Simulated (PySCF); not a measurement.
**InCl (SMILES [Cl][In]): revPBE/def2-TZVPPD (core potential)**

What is the vertical singlet–triplet gap of InCl at revPBE/def2-TZVPPD (core potential)? Input form: a Python script.

Program for the calculation: PySCF 2.14.0.

4 further runs of the same task are left out: 4 set aside as unsound or not needed. Runs told in other sessions of the task aren't counted.

**Experimental background.**

These values, all taken from reference works, describe free InCl in the gas phase, not solid indium(I) chloride. In the ¹Σ ground state the bond length is 2.4012 Å [4]. Microwave spectroscopy gives Bₑ = 0.1090580 cm⁻¹ for ¹¹⁵In³⁵Cl in the X ¹Σ⁺ state [3], which corresponds to the same bond length. The harmonic wavenumber ωₑ of that state, from electronic band spectra, is 317.4 cm⁻¹ [3], to be compared with a computed harmonic value. In the excited A ³Π₀⁺ state the bond is shorter and stiffer: band spectra give rₑ = 2.333 Å, Bₑ = 0.1155 cm⁻¹ and ωₑ = 340.3 cm⁻¹ [3].

The dissociation energy D₀ of ¹¹⁵In³⁵Cl is given as 428 kJ/mol [1] and, from thermochemical data with spectroscopic evidence, as 4.44 eV [3], which is the same energy in other units. Another compilation gives 435 kJ/mol for the bond strength [2]. The difference of 7 kJ/mol is smaller than the effect of spin-orbit coupling, which lowers the separated atoms, chiefly indium, more than the molecule. A calculation that omits it overestimates the dissociation energy by roughly 20 kJ/mol (0.2 eV), before any other error.

The first ionisation energy is listed as 9.51 eV, a value that its source marks as less certain [6], while photoelectron spectroscopy gives a vertical value of 9.75 eV [3]. The latter is the one to set beside an energy difference computed at the geometry of the neutral molecule. In the ultraviolet, molecular absorption spectrometry uses a wavelength of 267.2 nm [5].

Microwave spectroscopy gives nuclear quadrupole coupling constants e²Qq of −657 MHz at indium and −13.7 MHz at chlorine [7]. A second compilation lists 657.48 MHz for ¹¹⁵In [8], which matches the microwave result in magnitude but not in sign, and is best read as a magnitude. The chlorine coupling is far weaker than in a free chlorine atom, as expected for a strongly ionic bond.

Sources

[1] a printed reference work, on Group 13 diatomic hydrides and halides
[2] a printed reference work, on melting points, boiling points and bond dissociation energies
[3] a printed reference work, on spectroscopic constants of diatomic indium halides
[4] a printed reference work, on bond properties of heteronuclear diatomic molecules
[5] a printed reference work, on molecular absorption spectrometry of diatomic metal halides
[6] a printed reference work, on gas-phase ionization energies and ion thermochemistry of chlorine compounds
[7] a printed reference work, on nuclear quadrupole coupling in group III compounds
[8] a printed reference work, on nuclear quadrupole resonance data for metal compounds

The runs below aren't set against these values.

**1. The molecule**

InCl has 2 atoms, charge 0, and is taken as a singlet. SMILES: `[Cl][In]`. The shape comes from GFN2-xTB, which is rough for such elements, and wasn't checked as a minimum.

Bond lengths: Cl1–In2 2.386 Å.

**2. The energy at revPBE/def2-TZVPPD (core potential)**

Input file input.py:

```python
# InCl
from pyscf import gto, dft

mol = gto.Mole()
mol.atom = '''
Cl     0.000000     0.000000     0.000000
In     0.000000     0.000000     2.385660
'''
mol.spin = 0
mol.verbose = 4
mol.ecp = {'In': 'def2-svp'}
mol.max_memory = 1860
mol.basis = 'def2-tzvppd'
mol.build()

mf = dft.RKS(mol, xc='revpbe')
mf.conv_tol = 1e-10
mf.grids.level = 5
mf.kernel()
if not mf.converged:
    mf = mf.newton().run(mf.mo_coeff, mf.mo_occ)

e_tot = mf.e_tot
print('Final energy', e_tot)
```

The run is started by

```console
OMP_NUM_THREADS=1 python input.py
```

Log:

```text
PySCF version 2.14.0

[INPUT] num. atoms = 2
[INPUT] num. electrons = 38
[INPUT] charge = 0
[INPUT] spin (= nelec alpha-beta = 2S) = 0
[INPUT] symmetry False subgroup None
[INPUT] Mole.unit = angstrom
[INPUT] Symbol           X                Y                Z      unit          X                Y                Z       unit  Magmom
[INPUT]  1 Cl     0.000000000000   0.000000000000   0.000000000000 AA    0.000000000000   0.000000000000   0.000000000000 Bohr   0.0
[INPUT]  2 In     0.000000000000   0.000000000000   2.385660000000 AA    0.000000000000   0.000000000000   4.508244026330 Bohr   0.0

nuclear repulsion = 79.1882599777169
number of shells = 35
number of NR pGTOs = 169
number of NR cGTOs = 107
basis = def2-tzvppd
ecp = {'In': 'def2-svp'}

******** <class 'pyscf.dft.rks.RKS'> ********
method = RKS
initial guess = minao
damping factor = 0
level_shift factor = 0
DIIS = <class 'pyscf.scf.diis.CDIIS'>
diis_start_cycle = 1
diis_space = 8
diis_damp = 0
SCF conv_tol = 1e-10
SCF conv_tol_grad = None
SCF max_cycles = 50
direct_scf = True
direct_scf_tol = 1e-13
XC library pyscf.dft.libxc version 7.0.0
    S. Lehtola, C. Steigemann, M. J.T. Oliveira, and M. A.L. Marques.,  SoftwareX 7, 1–5 (2018)
XC functionals = revpbe
    Y. Zhang and W. Yang.,  Phys. Rev. Lett. 80, 890 (1998)
    J. P. Perdew, K. Burke, and M. Ernzerhof.,  Phys. Rev. Lett. 77, 3865 (1996)
    J. P. Perdew, K. Burke, and M. Ernzerhof.,  Phys. Rev. Lett. 78, 1396 (1997)
radial grids:
    Treutler-Ahlrichs [JCP 102, 346 (1995); DOI:10.1063/1.469408] (M4) radial grids

becke partition: Becke, JCP 88, 2547 (1988); DOI:10.1063/1.454033
pruning grids: <function nwchem_prune>
grids dens level: 5
symmetrized grids: False
atomic radii adjust function: <function treutler_atomic_radii_adjust>
small_rho_cutoff = 0
Set gradient conv threshold to 1e-05
Initial guess from minao.
tot grids = 90376
init E= -617.875294742892
  HOMO = -0.591383485353914  LUMO = -0.483412317696077  gap/eV = 2.93805
cycle= 1 E= -649.460606631744  delta_E= -31.6  |g|= 2.18  |ddm|=   44
  HOMO = -0.0285268508570162  LUMO = -0.0145271187870104  gap/eV = 0.38095
cycle= 2 E= -646.439603463477  delta_E= 3.02  |g|= 5.04  |ddm|= 10.2
  HOMO = -0.237801167939352  LUMO = -0.0837000533905468  gap/eV = 4.19330
cycle= 3 E= -650.378151610583  delta_E= -3.94  |g|= 0.351  |ddm|= 4.84
  HOMO = -0.212930945912482  LUMO = -0.0811441046345301  gap/eV = 3.58610
cycle= 4 E= -650.392904720861  delta_E= -0.0148  |g|= 0.201  |ddm|= 0.489
  HOMO = -0.227427152766337  LUMO = -0.0827810606925586  gap/eV = 3.93602
cycle= 5 E= -650.401950983092  delta_E= -0.00905  |g|= 0.0454  |ddm|= 0.199
  HOMO = -0.228447358480287  LUMO = -0.0860240624201419  gap/eV = 3.87554
cycle= 6 E= -650.402471932674  delta_E= -0.000521  |g|= 0.023  |ddm|= 0.0835
  HOMO = -0.230439841913772  LUMO = -0.0870173184991114  gap/eV = 3.90273
cycle= 7 E= -650.402601643774  delta_E= -0.00013  |g|= 0.00268  |ddm|= 0.0324
  HOMO = -0.230064840671515  LUMO = -0.0867034711845549  gap/eV = 3.90106
cycle= 8 E= -650.402603472946  delta_E= -1.83e-06  |g|= 0.000967  |ddm|= 0.00356
  HOMO = -0.230021682185905  LUMO = -0.0866681636366676  gap/eV = 3.90085
cycle= 9 E= -650.402603653628  delta_E= -1.81e-07  |g|= 0.000131  |ddm|= 0.000731
  HOMO = -0.230024604466961  LUMO = -0.0866771690544599  gap/eV = 3.90068
cycle= 10 E= -650.402603660037  delta_E= -6.41e-09  |g|= 1.53e-05  |ddm|= 0.000165
  HOMO = -0.230024248948974  LUMO = -0.0866759027433643  gap/eV = 3.90071
cycle= 11 E= -650.402603660127  delta_E= -9.03e-11  |g|= 1.09e-06  |ddm|= 2.42e-05
  HOMO = -0.230024219570276  LUMO = -0.0866760128392549  gap/eV = 3.90070
Extra cycle  E= -650.402603660127  delta_E= 1.14e-13  |g|= 1.95e-06  |ddm|= 4.17e-06
converged SCF energy = -650.402603660127
Final energy -650.402603660127
```

Wall time 7.8 s (1 thread of Arm Neoverse V2, shared host); peak memory 0.52 GiB.

**3. The triplet, same level**

Input file calc.py:

```python
from pyscf import gto, dft

mol = gto.M(
    atom='''
Cl   0.000000   0.000000   0.000000
In   0.000000   0.000000   2.385660
''',
    ecp={'In': 'def2-svp'},
    basis='def2-tzvppd',
    verbose=3,
    charge=0,
    max_memory=1860,
    spin=2,
)

mf = dft.UKS(mol, xc='revpbe')
mf.grids.level = 5
mf.conv_tol = 1e-10
mf.kernel()
if not mf.converged:
    mf = mf.newton().run(mf.mo_coeff, mf.mo_occ)

e_final = mf.e_tot
print(f'total energy: {e_final:.8f} hartree')
```

The run is started by

```console
OMP_NUM_THREADS=1 python calc.py
```

Log:

```text
WARN: HOMO -0.483412317696156 >= LUMO -0.59138348535394

WARN: HOMO -0.125600722752573 >= LUMO -0.269539847312624

WARN: HOMO -0.0849244738964287 >= LUMO -0.177901999820655

WARN: HOMO -0.101795047216685 >= LUMO -0.223531510031999

WARN: HOMO -0.125782835770279 >= LUMO -0.241001834340442

WARN: HOMO -0.120343521614608 >= LUMO -0.234513096862379

WARN: HOMO -0.118180650692072 >= LUMO -0.232354881057741

WARN: HOMO -0.118411215815197 >= LUMO -0.232229627962305

WARN: HOMO -0.118298957987698 >= LUMO -0.232122297879523

WARN: HOMO -0.118322093757195 >= LUMO -0.232172149565215

WARN: HOMO -0.118320003195783 >= LUMO -0.232172270306244

WARN: HOMO -0.118318933962023 >= LUMO -0.232171925068292

WARN: HOMO -0.11831917059604 >= LUMO -0.232172191888494

converged SCF energy = -650.275286443548  <S^2> = 2.002792  2S+1 = 3.0018608
total energy: -650.27528644 hartree
```

Run time: 15 s. Hardware: 1 thread of Arm Neoverse V2, shared host; peak memory 0.54 GiB.

**4. Results**

At revPBE/def2-TZVPPD (core potential):

```
                                        quantity          value
                           singlet: total energy  -650.40260 Eh
                          singlet: dipole moment         3.24 D
                            singlet: HOMO energy       -6.26 eV
                            singlet: LUMO energy       -2.36 eV
                          singlet: HOMO–LUMO gap        3.90 eV
                           triplet: total energy  -650.27529 Eh
                          triplet: dipole moment         1.89 D
     triplet: HOMO energy (highest over α and β)       -3.22 eV
                                   triplet: ⟨S²⟩          2.003
vertical energy of the triplet above the singlet       3.464 eV
```

In words: At this shape the triplet lies 3.46 eV (334 kJ/mol) above the singlet.
